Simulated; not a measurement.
# SiMo3: field gradients as cell or settings change, part 2 of 4

Aim: follow the field gradients at the nuclei of SiMo3 through further changes. The cell is an entry of the Crystallography Open Database (COD). Its positions were relaxed in an earlier run. Planned: z stretched by -2 %, ions relaxed; z stretched by -1 %, ions relaxed; z stretched by +1 %, ions relaxed; z stretched by +2 %, ions relaxed.

DFT, PBE, plane-wave PAW, default files, scalar-relativistic, frozen cores. Earlier steps stand in the parts before.

## (3) Z stretched by -1 %, ions relaxed

input.yaml

```yaml
crystal:
  lattice:
    - [4.893, 0.0, 0.0]
    - [0.0, 4.893, 0.0]
    - [0.0, 0.0, 4.84407]
  atoms:
    - { symbol: Si, position: [0.0, 0.0, 0.0] }
    - { symbol: Si, position: [0.5, 0.5, 0.5] }
    - { symbol: Mo, position: [0.25, 0.0, 0.5] }
    - { symbol: Mo, position: [0.5, 0.75, 0.0] }
    - { symbol: Mo, position: [0.75, 0.0, 0.5] }
    - { symbol: Mo, position: [0.5, 0.25, 0.0] }
    - { symbol: Mo, position: [0.0, 0.5, 0.75] }
    - { symbol: Mo, position: [0.0, 0.5, 0.25] }
kpoints:
  mp_grid: { grid: [10, 10, 10] }
scf:
  occupations: { method: fermi_dirac, width: 0.05 }
hamiltonian:
  xc: pbe
  pseudopotentials: { kind: paw, frozen_core: stored }
output:
  forces: true
  stress: true
  populations: true
  efg: { quadrupole_moments_barn: { Mo: -0.022 } }
relax:
  f_tol: 0.02
  max_steps: 60
```

Launch:

```bash
> dft run input.yaml --threads 1 --pin off --max-ram 3072MiB --backend cpu --events-out ev --progress --plain --runs-dir out
```

Standard output:

```text
Warning: output.stress: scf.convergence.dr2_threshold = 1e-7 eV (the SCF's general default) is looser than the 8e-10 eV advised for a printed stress (1e-10 eV for each atom of the cell: 8). What an SCF threshold leaves in a stress goes as its square root, and in the free energy as the threshold itself, and one threshold admits the most on a small cell: of the crystals measured, under no hybrid functional and no lock of the moments, on runs that ended without the residual-converged pass, on stresses that held no estimate of that error, the worst erred by over 100 MPa in a component at 1e-7 eV an atom and by under 5 at 1e-10. Every solve of this run answers to scf.convergence.dr2_threshold, and the tensor of one is reported: a single SCF on the reported geometry and on this run's grids (its basis.xc_grid and basis.ecutrho_ratio typed), with scf.convergence.dr2_threshold at 8e-10 eV or tighter, prints it and tightens no other solve. Else set scf.convergence.dr2_threshold to 8e-10 eV or tighter. The threshold is an SCF's pass mark: one that does not reach it within its budget of iterations ends unconverged, or closes short of it on a stop that the run arms, and scf.convergence.dr2_threshold's page says what that costs each kind of run
Warning: RAYON_NUM_THREADS=1 ignored (pool sized by the plan → 1); use --threads N
Mo: output.efg is read without spin–orbit coupling, which moves field gradients at and beside such atoms by some per cent and up to a factor of two; PAW files take it under magnetization.noncollinear and magnetization.spin_orbit
Engine: dft, x86_64-unknown-linux-gnu
Pseudopotentials: kind: paw
Pseudopotential: Si, paw, valence charge 4, recommended cutoff 420 eV (normal), Si.paw
Pseudopotential: Mo, paw, valence charge 14, recommended cutoff 420 eV (normal), Mo.paw
Functional definition: PBE
  parameter kappa = 0.804
  parameter beta = 0.06672455060314922
  exchange = pbe_x(kappa = kappa, mu = beta*pi^2/3)
  correlation = pbe_c(beta = beta)
Crystal: 8 atoms, lattice volume = 115.974 Å³
Basis set: ecut = 420 eV, 2277 PW (Γ), exchange–correlation on 72×72×72 points (8 copies of the dense FFT grid, shifted against one another)
Bands: 56, of which v1, the nominal top of the filled ones, is band 46 counted from 1 (45 counted from 0)
Symmetry: 16 space group operations
Space group: P42/mmc (ITA 131), of the structure as read, at distance tolerance 4.9e-5 Å
k-points: 126 of 1000
Non-local potential: Si, projectors of the file, l = 0: 2, l = 1: 2, l = 2: 2
Non-local potential: Mo, projectors of the file, l = 0: 3, l = 1: 2, l = 2: 2, l = 3: 1
PAW form: soft (Blöchl's): semilocal exchange-correlation on the pseudo side does not see the compensation charge
PAW one-centre angular grid: Si, 110 points (default); XC on 64 Gauss nodes
PAW one-centre angular grid: Mo, 590 points (default); XC on 64 Gauss nodes
Initial density: superposition of atomic densities (neutral atoms: chi_scale 0, normalization atom), corrected by the library's trained network
Initial wavefunctions: pseudopotential atomic-orbital guess
Functional: x = pbe(κ = 0.804, μ = 0.2195149727645171), c = pbe(β = 0.06672455060314922)
SCF iter   1: F=—  HF=-31010.282386 eV  |F-HF|=—  |Δ(HF+E_count)|=         —  Δρ=4.40e-3  dr2=1.18e-2  ethr=1.77e-3  ⟨swp⟩=5.8  Hψ=24712  notcnv=0  defer=5
preconditioner: auto → Kerker (q_TF=auto, 2.625 Å⁻¹)  [metal: Δε(μ)=0.005 eV  Ē_g=5.320 eV  σ=0.050 eV  W_gap=0.03  n_scr=32 (ndim 8)  ℏωp=22.9 eV  f_vac=0.000  D(μ)=3.78/eV (n_scr^D=26)]
SCF iter   2: F=—  HF=-31010.282811 eV  |F-HF|=—  |Δ(HF+E_count)|=   4.25e-4  Δρ=2.49e-3  dr2=3.87e-3  ethr=1.28e-5  ⟨swp⟩=2.2  Hψ=11233  notcnv=0  defer=11
SCF iter   3: F=—  HF=-31010.282607 eV  |F-HF|=—  |Δ(HF+E_count)|=   2.05e-4  Δρ=3.02e-4  dr2=4.67e-5  ethr=4.20e-6  ⟨swp⟩=2.7  Hψ=11769  notcnv=0  defer=11
iter 4 did not close the SCF: its close was put off for the readings that it lacked (scf_convergence_deferred on its scf_iter line)
SCF iter   4: F=-31010.282606 eV  HF=-31010.282606 eV  |F-HF|=8.37e-7  |Δ(HF+E_count)|=   1.31e-7  Δρ=5.73e-5  dr2=2.68e-6  ethr=5.08e-8  ⟨swp⟩=2.2  Hψ=12702  notcnv=0  defer=11
iter 5 did not close the SCF: its close was put off for the readings that it lacked (scf_convergence_deferred on its scf_iter line)
SCF iter   5: F=-31010.282606 eV  HF=-31010.282606 eV  |F-HF|=5.09e-9  |Δ(HF+E_count)|=   2.74e-7  Δρ=1.09e-5  dr2=6.65e-8  ethr=2.91e-9  ⟨swp⟩=2.1  Hψ=10015  notcnv=0  defer=11
SCF iter   6: F=-31010.282606 eV  HF=-31010.282606 eV  |F-HF|=1.78e-10  |Δ(HF+E_count)|=   1.28e-8  Δρ=1.49e-6  dr2=1.31e-9  ethr=7.23e-11  ⟨swp⟩=1.0  Hψ=18491  notcnv=0
SCF 1 converged in 6 iterations: F = -31010.282606 eV  dr2 = 1.31e-9
relax step   1: F+E_penalty+E_count = -31010.28260613 eV  Δ(F+E_penalty+E_count) = +0.000e0 eV  max|allowed force component| = 1.097e-2 eV/Å  Δτ_max = 0.0000 Å  (6 SCF iters, dr2 threshold 1.00e-5 eV, accepted)
Initial density: handed on by an earlier stage of this run
Initial wavefunctions: those handed on with the density
iter 1 solved again at ethr=5.38e-12 eV; its pass at ethr=3.10e-3 eV (dr2=4.95e-9 eV) is discarded
SCF iter   1: F=—  HF=-31010.282608 eV  |F-HF|=—  |Δ(HF+E_count)|=         —  Δρ=2.16e-6  dr2=5.56e-9  ethr=5.38e-12  ⟨swp⟩=2.0  Hψ=19929  notcnv=0  defer=13
preconditioner: auto → Kerker (q_TF=auto, 2.625 Å⁻¹)  [metal: Δε(μ)=0.005 eV  Ē_g=5.316 eV  σ=0.050 eV  W_gap=0.03  n_scr=32 (ndim 8)  ℏωp=22.9 eV  f_vac=0.000  D(μ)=3.78/eV (n_scr^D=26)]
iter 2 did not close the SCF: its close was put off for the readings that it lacked (scf_convergence_deferred on its scf_iter line)
SCF iter   2: F=-31010.282606 eV  HF=-31010.282606 eV  |F-HF|=3.82e-10  |Δ(HF+E_count)|=   1.96e-6  Δρ=1.17e-6  dr2=1.22e-9  ethr=5.38e-12  ⟨swp⟩=3.3  Hψ=14703  notcnv=0  defer=13
iter 3 did not close the SCF: its close was put off for the readings that it lacked (scf_convergence_deferred on its scf_iter line)
SCF iter   3: F=-31010.282606 eV  HF=-31010.282606 eV  |F-HF|=1.24e-10  |Δ(HF+E_count)|=  2.55e-11  Δρ=7.74e-7  dr2=5.30e-10  ethr=1.32e-12  ⟨swp⟩=1.0  Hψ=6883  notcnv=0  defer=13
iter 4 did not close the SCF: its close was put off for the readings that it lacked (scf_convergence_deferred on its scf_iter line)
SCF iter   4: F=-31010.282606 eV  HF=-31010.282606 eV  |F-HF|=0.00e0  |Δ(HF+E_count)|=  1.46e-11  Δρ=7.00e-8  dr2=3.62e-12  ethr=1.00e-12  ⟨swp⟩=2.0  Hψ=9076  notcnv=0  defer=13
iter 5 did not close the SCF: its close was put off for the readings that it lacked (scf_convergence_deferred on its scf_iter line)
SCF iter   5: F=-31010.282606 eV  HF=-31010.282606 eV  |F-HF|=7.28e-12  |Δ(HF+E_count)|=    0.00e0  Δρ=2.28e-8  dr2=3.74e-13  ethr=1.00e-12  ⟨swp⟩=1.0  Hψ=6883  notcnv=0  defer=13
SCF iter   6: F=-31010.282606 eV  HF=-31010.282606 eV  |F-HF|=0.00e0  |Δ(HF+E_count)|=  7.28e-12  Δρ=7.38e-9  dr2=9.02e-14  ethr=1.00e-12  ⟨swp⟩=1.0  Hψ=14443  notcnv=0
SCF 2 converged in 6 iterations: F = -31010.282606 eV  dr2 = 9.02e-14
relax step   2: F+E_penalty+E_count = -31010.28260613 eV  Δ(F+E_penalty+E_count) = -1.237e-10 eV  max|allowed force component| = 1.096e-2 eV/Å  Δτ_max = 0.0000 Å  (6 SCF iters, accepted)
NSCF: frozen V_eff on 126 k-points
the band table was solved once a step of the walk had ended and its energy, with any forces and stress, was formed, with the checks that follow a solve (26641 applications of the Hamiltonian). They found nothing against the state; the energy, forces and stress were not computed again (output.eigenvalues in the input reference)
SCF converged after 6 iterations
Free energy (F): -31010.282606 eV
Harris-Foulkes:  -31010.282606 eV  (|F-HF|=0.00e0)
Internal energy: -31010.251150 eV  (E = F + TS)
E sigma→0 (E₀):  -31010.266878 eV
Entropy (-TS):   -0.031456 eV (-3.932 meV/atom)
Fermi energy:    19.922670 eV
--- Per-component energies (eV) ---
  E_band       = -328.955516
  E_kinetic    = 2748.599382
  E_local      = -5485.466210  (includes V_loc(G=0)·N_el)
  E_nonlocal   = 908.983583
  E_hartree    = 1924.497084
  E_xc         = -1219.245689
  E_vxc        = -1478.495958  (∫ρ·V_xc dr)
  E_paw        = -20235.316276  (= ΣΔE_a)
  E_vpaw       = -871.570807  (= ΣTr[D̂ρ^β])
  E_aug_tail   = 0.000309  (compensation charges beyond the density's cutoff)
  E_ewald      = -9652.303334
  E_smearing   = -0.031456  (= −TS)
  E_closure    = 0.000000  (closes the sum)
  Σ components = -31010.282606   (vs F -31010.282606, Δ=0.00e0)
--- Forces (eV/Å), atoms counted from 1 ---
  atom   1  Si     0.00000000    -0.00000000     0.00000000
  atom   2  Si    -0.00000000     0.00000000    -0.00000000
  atom   3  Mo    -0.01096386     0.00000000     0.00000000
  atom   4  Mo    -0.00000000    -0.01096386     0.00000000
  atom   5  Mo     0.01096386     0.00000000    -0.00000000
  atom   6  Mo     0.00000000     0.01096386    -0.00000000
  atom   7  Mo     0.00000000     0.00000000    -0.00000000
  atom   8  Mo    -0.00000000     0.00000000     0.00000000
  max |Σ_I F_I| component: 9.54e-18 eV/Å
--- Stress (GPa, compression-positive) ---
        3.512889      -0.000000      -0.000000
       -0.000000       3.512889      -0.000000
       -0.000000      -0.000000       7.077866
  P = ⅓ Tr σ = 4.7012 GPa (47.012 kbar)
--- PAW observables at the nuclei: V_zz in 10²¹ V/m², potentials from the cell's mean, atoms counted from 1 ---
  atom   1  Si V_zz =    -0.294184   η = 0.0526   by run symmetry: allowed
            electrostatic potential = -1372.276908 V   contact ρ = none
  atom   2  Si V_zz =    -0.294184   η = 0.0526   by run symmetry: allowed
            electrostatic potential = -1372.276908 V   contact ρ = none
  atom   3  Mo V_zz =    +3.792207   η = 0.2328   by run symmetry: allowed   C_q = -2.0173 MHz
            electrostatic potential = -6361.781853 V   contact ρ = none
  atom   4  Mo V_zz =    +3.792207   η = 0.2328   by run symmetry: allowed   C_q = -2.0173 MHz
            electrostatic potential = -6361.781853 V   contact ρ = none
  atom   5  Mo V_zz =    +3.792207   η = 0.2328   by run symmetry: allowed   C_q = -2.0173 MHz
            electrostatic potential = -6361.781853 V   contact ρ = none
  atom   6  Mo V_zz =    +3.792207   η = 0.2328   by run symmetry: allowed   C_q = -2.0173 MHz
            electrostatic potential = -6361.781853 V   contact ρ = none
  atom   7  Mo V_zz =    +4.387834   η = 0.0000   by run symmetry: allowed   C_q = -2.3341 MHz
            electrostatic potential = -6361.785808 V   contact ρ = none
  atom   8  Mo V_zz =    +4.387834   η = 0.0000   by run symmetry: allowed   C_q = -2.3341 MHz
            electrostatic potential = -6361.785808 V   contact ρ = none
--- Band table (eV; the first three rows and the last of 126) ---
  k-point 0: bands = ["-41.3638", "-41.2530", "-41.2313", "-40.9068", "-40.9068", "-40.8980", "-16.6587", "-16.5802", "-16.3934", "-15.6101", "-15.6101", "-15.6091", "-15.1050", "-15.0980", "-15.0980", "-15.0773", "-15.0773", "-15.0575", "-14.9412", "-14.9412", "-14.9377", "-14.1883", "-14.1883", "-14.1167", "9.3459", "10.9561", "14.4941", "14.5091", "14.5091", "14.9362", "14.9362", "14.9820", "15.2420", "15.2600", "15.7091", "16.8620", "16.8620", "16.9031", "16.9765", "17.6931", "17.7445", "17.7445", "18.3205", "18.3520", "21.1604", "21.1604", "21.2018", "22.0148", "22.2690", "22.3402", "22.5375", "22.5553", "22.5553", "22.6209", "22.6921", "22.6952"]
  k-point 1: bands = ["-41.3579", "-41.2473", "-41.2336", "-40.9080", "-40.9068", "-40.9068", "-16.6144", "-16.5782", "-16.3887", "-15.6079", "-15.6079", "-15.5931", "-15.1298", "-15.1298", "-15.1010", "-15.0699", "-15.0426", "-15.0426", "-14.9464", "-14.9464", "-14.9418", "-14.1885", "-14.1885", "-14.1850", "9.4134", "10.9322", "14.5426", "14.5426", "14.6296", "14.7263", "14.9816", "14.9816", "15.2216", "15.4790", "15.8026", "16.7767", "16.7776", "16.7776", "16.9320", "17.6895", "17.8363", "17.8363", "18.3788", "18.3959", "21.0650", "21.0924", "21.0924", "22.0979", "22.1476", "22.1796", "22.4766", "22.5042", "22.5042", "22.6086", "22.6086", "22.7064"]
  k-point 2: bands = ["-41.3422", "-41.2403", "-41.2294", "-40.9370", "-40.9068", "-40.9068", "-16.5723", "-16.5257", "-16.3322", "-15.6025", "-15.6025", "-15.5481", "-15.1618", "-15.1618", "-15.1061", "-15.0892", "-15.0037", "-15.0037", "-14.9591", "-14.9591", "-14.9539", "-14.3806", "-14.1890", "-14.1890", "9.6054", "10.8713", "14.3354", "14.6361", "14.6361", "14.9300", "15.0962", "15.0962", "15.1385", "15.8469", "16.0819", "16.4003", "16.6480", "16.6480", "17.0149", "17.6737", "17.9623", "17.9623", "18.4559", "18.5033", "20.5897", "20.9322", "20.9322", "21.7925", "21.9190", "22.0782", "22.2637", "22.2637", "22.4590", "22.4590", "22.7259", "22.7567"]
  k-point 125: bands = ["-41.1043", "-41.1043", "-41.0932", "-41.0932", "-41.0931", "-41.0931", "-15.5138", "-15.5138", "-15.5071", "-15.5071", "-15.4929", "-15.4929", "-15.4891", "-15.4891", "-15.1052", "-15.1052", "-15.1045", "-15.1045", "-15.0922", "-15.0922", "-15.0309", "-15.0309", "-15.0133", "-15.0133", "11.2823", "11.2823", "15.0902", "15.0902", "15.1035", "15.1035", "15.1209", "15.1209", "16.7339", "16.7339", "16.7386", "16.7386", "16.7558", "16.7558", "18.1325", "18.1325", "18.1542", "18.1542", "18.6704", "18.6704", "18.6948", "18.6948", "18.7794", "18.7794", "21.1721", "21.1721", "21.1884", "21.1884", "21.2126", "21.2126", "22.1513", "22.1513"]
--- Relaxed structure (2 steps of the walk, 2 accepted, 0 SCFs on fresh bases) ---
  F+E_penalty+E_count = -31010.28260613 eV   max|allowed force component| = 1.096e-2 eV/Å
  atoms:
    - { symbol: Si, position: [0.0, 0.0, 0.0] }
    - { symbol: Si, position: [0.49999999999999994, 0.49999999999999994, 0.5] }
    - { symbol: Mo, position: [0.24999999999999997, 0.0, 0.5] }
    - { symbol: Mo, position: [0.49999999999999994, 0.7499999999999999, 0.0] }
    - { symbol: Mo, position: [0.7499999999999999, 0.0, 0.5] }
    - { symbol: Mo, position: [0.49999999999999994, 0.24999999999999997, 0.0] }
    - { symbol: Mo, position: [0.0, 0.49999999999999994, 0.75] }
    - { symbol: Mo, position: [0.0, 0.49999999999999994, 0.25] }
--- Löwdin populations: 8 sites ---
  site symbol       q [e]
     0     Si      4.0862
     1     Si      4.0862
     2     Mo     13.8799
     3     Mo     13.8799
     4     Mo     13.8799
     5     Mo     13.8799
     6     Mo     13.8782
     7     Mo     13.8782
  spilling = 0.005996 (of n_electrons = 92.000000)
```

Run time: 2.9 min. Hardware: 1 thread of Intel Xeon at 2.50GHz (Skylake/Cascade Lake), shared host; peak memory 0.93 GiB.

The steps of the relaxation:

| step | energy change (eV) | largest force component (eV/Å) |
| --- | --- | --- |
| 1 | 0.0000 | 0.011 |
| 2 | 0.0000 | 0.011 |

No atom moved: the forces were under the tolerance from the start.

The run ends with no gap over 0.1 eV on the mesh, largest force 0.011 eV/Å, pressure 4.7 GPa.

Against step 2 (V_zz in 10²¹ V/m²):

| site | atoms | V_zz, step 2 | V_zz, step 3 | η, step 2 | η, step 3 |
| --- | --- | --- | --- | --- | --- |
| Si | 1, 2 | -0.59 | -0.29 | 0.07 | 0.05 |
| Mo3 | 3, 4, 5, … | 3.96 | 3.79 | 0.45 | 0.23 |
| Mo7 | 7, 8 | 5.26 | 4.39 | 0.00 | 0.00 |

The sizes of the gradients above 0.15 moved by 17 % in the median, 50 % at the site that moves most (small gradients counted from 0.15; Si, -0.59 to -0.29). With rigid cores the core electrons don't respond to the crystal's field.

(Part 2 of 4 ends here.)
